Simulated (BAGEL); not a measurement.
**LiH (SMILES [LiH]) at 6 levels**

Aim: a comparison of 6 runs (HF/STO-3G, HF/3-21G, HF/6-31G*, HF/cc-pVTZ, FCI/STO-3G, FCI/6-31G*) of LiH. 

Program for the calculation: BAGEL 1.2.2.

10 further runs of the same task are left out: 10 set aside as unsound or not needed.

**What is known from experiment.**

Lithium hydride, LiH, free molecule: measured properties

For the X ¹Σ⁺ ground state, reference works give an equilibrium bond length of 1.596 Å [7], with 1.59535 Å [9] and 1.60 Å [10] as further compiled values. The harmonic wavenumber ω_e is 1405.6 cm⁻¹ [7] or 1405.7 cm⁻¹ [6], and the rotational constant B_e is 7.514 cm⁻¹ [7]. Taken with the bond length, this B_e fits ⁷LiH. A rotational constant given simply as B, 7.51 cm⁻¹ [8], matches B_e and not the slightly smaller constant of the vibrational ground level.

The compiled dipole moments are 5.884 D [11], 5.88 D [10] and −5.882 D [12]. The last follows a convention in which a positive sign would put the negative charge on lithium [12], so its minus sign means Li⁺H⁻.

Three lines of the A ¹Σ⁺ – X ¹Σ⁺ system of ⁷LiH were measured by laser-induced fluorescence in a cold supersonic beam, with lithium supplied by laser ablation [5]. From v″ = 0 to v′ = 3, R(0) lies at 805798.1 GHz and R(1) at 805702.4 GHz; from v″ = 1 to v′ = 6, R(0) lies at 797837.6 GHz [5]. The wavemeter's absolute accuracy was ±0.6 GHz, and the frequencies agree with earlier tabulated ones or, for untabulated lines, with values from Dunham coefficients [5]. Each is a transition between single rovibrational levels, to be compared with a calculated level difference and not with a vertical excitation energy.

The compiled energy for dissociation into gaseous atoms is 56 kcal/mol at 0 K [3], and the bond enthalpy at 298 K is 56.91 ± 0.01 kcal/mol [1]. The zero-point energy, about 2 kcal/mol, has to be added to the 0 K value before it is compared with a calculated well depth. The standard enthalpy of formation of the gas is 139.2 kJ/mol [15], which is consistent with the 298 K bond enthalpy.

The compiled electron affinity is 0.342 ± 0.012 eV [4]. Two further compiled values belong to the deuterated molecule, LiD: a first ionization energy of 7.7 ± 0.1 eV [13], and a quadrupole coupling eqQ at the deuteron of 0.033 ± 0.001 MHz, from molecular beam resonance [14]. The isotope shift of the ionization energy is well below the quoted uncertainty.

One compiled dissociation energy, 2.43 eV, is labelled as a room-temperature value [2]. The label is doubtful, since the figure matches the 0 K energy and falls below the 298 K enthalpy.

Sources

[1] a printed reference work, on ionic radii and diatomic bond strengths tables
[2] a printed reference work, on covalent bonding in s-state diatomic molecules
[3] a printed reference work, on heats of formation and dissociation energies
[4] a printed reference work, on electron affinities of molecules and radicals
[5] "A supersonic beam of cold lithium hydride molecules" (2006, arXiv:physics/0612163)
[6] a printed reference work, on ab initio calculations of small molecule properties
[7] a printed reference work, on spectroscopic constants of diatomic molecules
[8] a printed reference work, on rotational energy levels and spectroscopy of linear molecules
[9] a printed reference work, on spectroscopic constants of diatomic molecules
[10] a printed reference work, on bond lengths and dipole moments of small molecules
[11] a printed reference work, on electric dipole moments of small molecules
[12] a printed reference work, on semiempirical orbital calculations compared with observed diatomic molecules
[13] a printed reference work, on gas-phase ionization energies and ion formation enthalpies
[14] a printed reference work, on hyperfine interactions from molecular beam resonance spectroscopy
[15] a printed reference work, on thermodynamic formation data for lead, lithium, magnesium compounds

The runs below aren't set against these values.

## 1. The structure to begin with

LiH: 2 atoms, total charge 0, spin state singlet. As SMILES, `[LiH]`. The Li1–H2 distance was set to 2.872 Å, away from the relaxed value.

## 2. A single-point energy at HF/STO-3G (density fitting with qzvpp-jkfit) (run 1)

hf.json reads:

```json
{ "bagel": [

{
  "title": "molecule",
  "basis": "sto-3g",
  "df_basis": "qzvpp-jkfit",
  "angstrom": true,
  "geometry": [
    { "atom": "Li", "xyz": [    0.000000,    0.000000,   -1.276600 ] },
    { "atom": "H", "xyz": [    0.000000,    0.000000,    1.595700 ] }
  ]
},
{
  "title": "hf"
},
{
  "title": "print",
  "file": "orbitals.molden",
  "orbitals": true
}

]}
```

Command:

```
$ BAGEL_NUM_THREADS=1 BAGEL hf.json > hf.out
```

Output:

```text
* using 1 threads per process

  ===============================================================
  ===============================================================

  *** Geometry ***

  { "atom" : "Li", "xyz" : [      0.000000,      0.000000,     -2.412424 ] },
  { "atom" : "H", "xyz" : [      0.000000,      0.000000,      3.015436 ] },

  Number of auxiliary basis functions:       69

  Since a DF basis is specified, we compute 2- and 3-index integrals:
    o Being stored without compression. Storage requirement is 0.000 GB

  Number of basis functions:        6
  Number of electrons      :        4

    * METHOD: MOLECULE                             0.01

  *** RHF ***

  === Nuclear Repulsion ===
     0.5527039766

      * DIIS with orbital gradients will be used.

  === RHF iteration (sto-3g) ===
      0         -7.70458387          0.03022683           0.00
      1         -7.72223086          0.01081239           0.00
      2         -7.72521207          0.00265939           0.00
      3         -7.72556520          0.00027012           0.00
      4         -7.72556867          0.00001868           0.00
      5         -7.72556868          0.00000098           0.00
      6         -7.72556868          0.00000002           0.00
      7         -7.72556868          0.00000000           0.00
    * SCF iteration converged.

    * Permanent dipole moment:
           (   -0.000000,    -0.000000,     2.035883) a.u.

    * METHOD: HF                                   0.02

    * METHOD: PRINT                                0.00

  ===============================================================
```

Wall time 0.18 s (1 thread of Arm Neoverse V2, shared host).

## 3. A single-point energy at HF/3-21G (density fitting with qzvpp-jkfit) (run 2)

calc.json reads:

```json
{ "bagel": [

{
  "title": "molecule",
  "basis": "3-21g",
  "df_basis": "qzvpp-jkfit",
  "angstrom": true,
  "geometry": [
    { "atom": "Li", "xyz": [    0.000000,    0.000000,   -1.276600 ] },
    { "atom": "H", "xyz": [    0.000000,    0.000000,    1.595700 ] }
  ]
},
{
  "title": "hf",
  "charge": 0
},
{
  "title": "print",
  "file": "orbitals.molden",
  "orbitals": true
}

]}
```

Command:

```
$ BAGEL_NUM_THREADS=1 BAGEL calc.json > calc.out
```

Output:

```text
* using 1 threads per process

  ===============================================================
  ===============================================================

  *** Geometry ***

  { "atom" : "Li", "xyz" : [      0.000000,      0.000000,     -2.412424 ] },
  { "atom" : "H", "xyz" : [      0.000000,      0.000000,      3.015436 ] },

  Number of auxiliary basis functions:       69

  Since a DF basis is specified, we compute 2- and 3-index integrals:
    o Being stored without compression. Storage requirement is 0.000 GB

  Number of basis functions:       11
  Number of electrons      :        4

    * METHOD: MOLECULE                             0.01

  *** RHF ***

  === Nuclear Repulsion ===
     0.5527039766

      * DIIS with orbital gradients will be used.

  === RHF iteration (3-21g) ===
      0         -7.84108202          0.02606312           0.00
      1         -7.86473959          0.00247660           0.00
      2         -7.86514469          0.00070331           0.00
      3         -7.86518411          0.00019666           0.00
      4         -7.86518710          0.00002051           0.00
      5         -7.86518715          0.00000250           0.00
      6         -7.86518715          0.00000014           0.00
      7         -7.86518715          0.00000004           0.00
      8         -7.86518715          0.00000000           0.00
    * SCF iteration converged.

    * Permanent dipole moment:
           (   -0.000000,    -0.000000,     3.487076) a.u.

    * METHOD: HF                                   0.02

    * METHOD: PRINT                                0.00

  ===============================================================
```

It took 0.2 s on 1 thread of Arm Neoverse V2, shared host.

Runs 3 to 5 aren't shown in full; the table further down has their settings and results.

## 4. The energy at FCI/6-31G(d) (density fitting with qzvpp-jkfit, spherical functions) (run 6)

calc.json reads:

```json
{ "bagel" : [

{
  "title" : "molecule",
  "basis" : "6-31gs.json",
  "df_basis" : "qzvpp-jkfit",
  "angstrom" : true,
  "geometry" : [
    { "atom" : "Li", "xyz" : [       0.000000,       0.000000,      -1.276600 ] },
    { "atom" : "H", "xyz" : [       0.000000,       0.000000,       1.595700 ] }
  ]
},

{
  "title" : "hf"
},

{
  "title" : "fci",
  "nstate" : 1
}

]}
```

The basis set 6-31G* is read from a file made from the Basis Set Exchange's data (not shown).

Command:

```
$ BAGEL_NUM_THREADS=1 BAGEL calc.json > calc.out
```

Output:

```text
* using 1 threads per process

  ===============================================================
  ===============================================================

  *** Geometry ***

  { "atom" : "Li", "xyz" : [      0.000000,      0.000000,     -2.412424 ] },
  { "atom" : "H", "xyz" : [      0.000000,      0.000000,      3.015436 ] },

  Number of auxiliary basis functions:       69

  Since a DF basis is specified, we compute 2- and 3-index integrals:
    o Being stored without compression. Storage requirement is 0.000 GB

[... 18 lines left out ...]
    * SCF iteration converged.
[... 1 line left out ...]
    * Permanent dipole moment:
[... 35 lines left out ...]
     * ci vector, state   0, <S^2> = -0.0000
       22..............    -0.9170489854
       2ba.............     0.1559277310
       2ab.............     0.1559277310
       2....2..........     0.1543727892
       2.b..a..........     0.1427383378
       2.a..b..........     0.1427383378
       2.2.............     0.1232569760
       2....ab.........    -0.0530160644
       2....ba.........    -0.0530160644

    * METHOD: FCI                                  0.13

  ===============================================================
```

Wall time 0.32 s (1 thread of Arm Neoverse V2, shared host).

## 5. All runs side by side

```
run                                                               level  number of roots  frozen core orbitals  energy (Eh)  dipole moment (D)  HOMO energy (eV)  LUMO energy (eV)  wall time
  1                        HF/STO-3G (density fitting with qzvpp-jkfit)                –                     –    -7.725569               5.17             -4.99              1.61     0.18 s
  2                         HF/3-21G (density fitting with qzvpp-jkfit)                –                     –    -7.865187               8.86             -6.41             -0.68      0.2 s
  3   HF/6-31G* (density fitting with qzvpp-jkfit, spherical functions)                –                     –    -7.916648               8.87             -6.36             -0.57     0.18 s
  4                       HF/cc-pVTZ (density fitting with qzvpp-jkfit)                –                     –    -7.923337               9.56             -6.48             -0.80      0.2 s
  5                       FCI/STO-3G (density fitting with qzvpp-jkfit)                1                     0    -7.803679                  –                 –                 –     0.18 s
  6  FCI/6-31G* (density fitting with qzvpp-jkfit, spherical functions)                1                     0    -7.954668                  –                 –                 –     0.32 s
```

## 6. Summary of results

| quantity | value |
| --- | --- |
| run 6: total energy | -7.95467 Eh |

Over runs 1, 2, 3, 4 the dipole moment (its size) runs from 5.17 D (HF/STO-3G) to 9.56 D (HF/cc-pVTZ). Over runs 1, 2, 3, 4 the HOMO–LUMO gap runs from 5.68 eV (HF/cc-pVTZ) to 6.60 eV (HF/STO-3G). In runs 1, 5 the basis is minimal, so the values are rough. All runs together took 1.3 s, the longest 0.32 s.
